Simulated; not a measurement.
# Fluorine (F₂): vertical ionisation energy

How much energy removes an electron from fluorine (F₂) at fixed geometry? The cation is run at each level and the neutral's energy taken from earlier runs.

The runs use an electronic-structure code, Gaussian basis; unrestricted cation, the program's frozen cores in correlated methods.

The runs, in order: UKS PBE-D4/def2-TZVPP; UKS r2SCAN-D4/def2-TZVPP; UKS PBE0-D4/def2-TZVPP; UKS B3LYP-D4/def2-TZVPP; UKS wB97X-V/def2-TZVPP; UKS wB97M-V/def2-TZVPP; UKS B2PLYP/def2-TZVPP; UHF-CCSD(T)/def2-TZVPP; UHF-CCSD(T)/def2-QZVPP; extrapolation to the limit; then −ε(HOMO) from the neutral's earlier runs with LDA (SPW92), PBE-D4, revPBE-D4, BLYP-D4, r2SCAN-D4, B97M-V, PBE0-D4, B3LYP-D4, r2SCANh-D4, r2SCAN0-D4, HSE06-D4, BHLYP-D4, CAM-B3LYP-D4, LC-ωPBE, ωB97X-V, ωB97M-V.

## Step 1: The relaxed structure

An earlier PBE0-D4 in a triple-zeta def2 set relaxation fixed the geometry.

SMILES `FF`, 2 atoms, charge 0, spin multiplicity 1.

Atoms are counted from 1 here; the program's logs count them from 0.

Bond lengths: F1–F2 1.376 Å.

## Step 2: Cation, UKS PBE-D4/def2-TZVPP

Contents of in.yaml:

```yaml
crystal:
  periodic: [false, false, false]
  atoms:
    - {symbol: F, position_ang: [-0.583942, 0.212406, -0.294954]}
    - {symbol: F, position_ang: [0.583942, -0.212406, 0.294954]}
basis:
  gaussian: {orbitals: def2-TZVPP}
total_charge: 1
magnetization: {spin_polarized: true, initial_magnetization: 1}
hamiltonian: {xc: pbe, dispersion: d4}
```

The runs that follow: Cation, UKS r2SCAN-D4/def2-TZVPP; Cation, UKS PBE0-D4/def2-TZVPP; Cation, UKS B3LYP-D4/def2-TZVPP; Cation, UKS wB97X-V/def2-TZVPP; Cation, UKS wB97M-V/def2-TZVPP; Cation, UKS B2PLYP (frozen core)/def2-TZVPP; Cation, UHF-CCSD(T)/def2-TZVPP; Cation, UHF-CCSD(T)/def2-QZVPP.

Before running them: what should the planned runs give, taken together? Wanted: ionisation energy, CCSD(T)/def2-TZVPP; nearest functional by difference; nearest −ε(HOMO); −ε(HOMO) of PBE; T1 of the cation.

As calculated:

| quantity | value |
| --- | --- |
| ionisation energy, CCSD(T)/def2-TZVPP | 15.62 eV |
| nearest functional by difference | PBE0-D4 (+0.07 eV) |
| nearest −ε(HOMO) | LC-ωPBE (-1.17 eV) |
| −ε(HOMO) of PBE | 9.18 eV |
| T1 of the cation | 0.101 |

By cation minus neutral, the functionals miss by 0.42 eV at most. The PBE orbital energy is 6.4 eV too small: a semilocal HOMO is no ionisation energy. Among orbital estimates LC-ωPBE comes nearest. Hartree-Fock falls 0.76 eV short, as the neutral has more correlation energy than the cation. The cation's T1 (from the report) is 0.101, above the customary mark of 0.045 for open shells, so the coupled-cluster value is less safe.

**Sources of the measured values.**

The values below, for gaseous F₂ in its electronic ground state, are compiled in reference works and serve as a guide rather than as fine tests. The bond dissociation energy is given as 37.8 kcal/mol at 298 K [1], 156 kJ/mol [3] and 1.66 eV [2]. The last exceeds the usual zero-kelvin value of 1.60 eV by about the zero-point energy. A static calculation without spin–orbit coupling gives a well deeper than the zero-kelvin dissociation energy by about 0.09 eV: some 0.06 eV is zero-point energy, and 0.03 eV comes from the spin–orbit lowering of the two separated atoms. The dissociation enthalpy at 298 K lies about 0.04 eV above the zero-kelvin value.

The equilibrium bond length is 1.4119 Å from Raman spectroscopy [4], also listed as 1.41 Å [2]. An old value of 1.435 Å [5] is too long. The rotational constant, 0.89 cm⁻¹ [9], agrees with the shorter distance; the longer one would give about 0.86 cm⁻¹.

For the stretching vibration, the harmonic constant is 916.6 cm⁻¹ [2], and this is the number to set beside a harmonic calculation. An older value of 892 cm⁻¹ [8] lies near the observed fundamental, which anharmonicity places some 20 cm⁻¹ below the harmonic constant.

The first ionisation energy is 15.686 eV [2] or, rounded, 15.7 eV [6]; an old value of 15.83 eV [7] is high against the usual 15.7 eV. The electron affinity is 2.96 eV [10], an older value slightly below the usual 3.0–3.1 eV. It is to be compared with a calculation in which the anion is relaxed to its own, much longer bond length. The polarizability volume is 1.3 Å³ [11], a rounded older value.

Sources

[1] a printed reference work, on bond dissociation energies of gaseous molecules
[2] a printed reference work, on atomic polarizabilities and spectroscopic constants of diatomic molecules
[3] a printed reference work, on preparation and properties of halogen fluorides
[4] a printed reference work, on bond lengths and angles of gas-phase inorganic molecules
[5] a printed reference work, on semiempirical orbital calculations compared with observed diatomic molecules
[6] a printed reference work, on Hartree-Fock wave functions of diatomic molecules
[7] a printed reference work, on ionisation energies of atoms and small molecules
[8] a printed reference work, on real-space finite-difference calculations of diatomic molecules
[9] a printed reference work, on rotational energy levels and spectroscopy of linear molecules
[10] a printed reference work, on molecular dipole moments, polarizabilities and electron affinities
[11] a printed reference work, on intermolecular forces, dipole moments and molecular polarizabilities

From NIST CCCBDB values in ase.data.cccbdb_ip, for the gas of F2: ionisation energy 15.7 eV (vertical).

Timing: 27 of the runs behind this (inputs of 2 atoms) needed 0.2 to 11 s of wall time each (median 0.45 s), on 2 threads (processor not recorded). Among them: BLYP-D4/def2-TZVPP single point, 0.2 s; B3LYP-D4/def2-TZVPP single point, 0.3 s; B3LYP-D4/def2-TZVPP, 0.45 s; B97M-V/def2-TZVPP single point, 0.55 s; wB97M-V/def2-TZVPP, 0.8 s; CCSD(T)/def2-QZVPP, 11 s. Each time covers all that its run computed. The program was a development build.
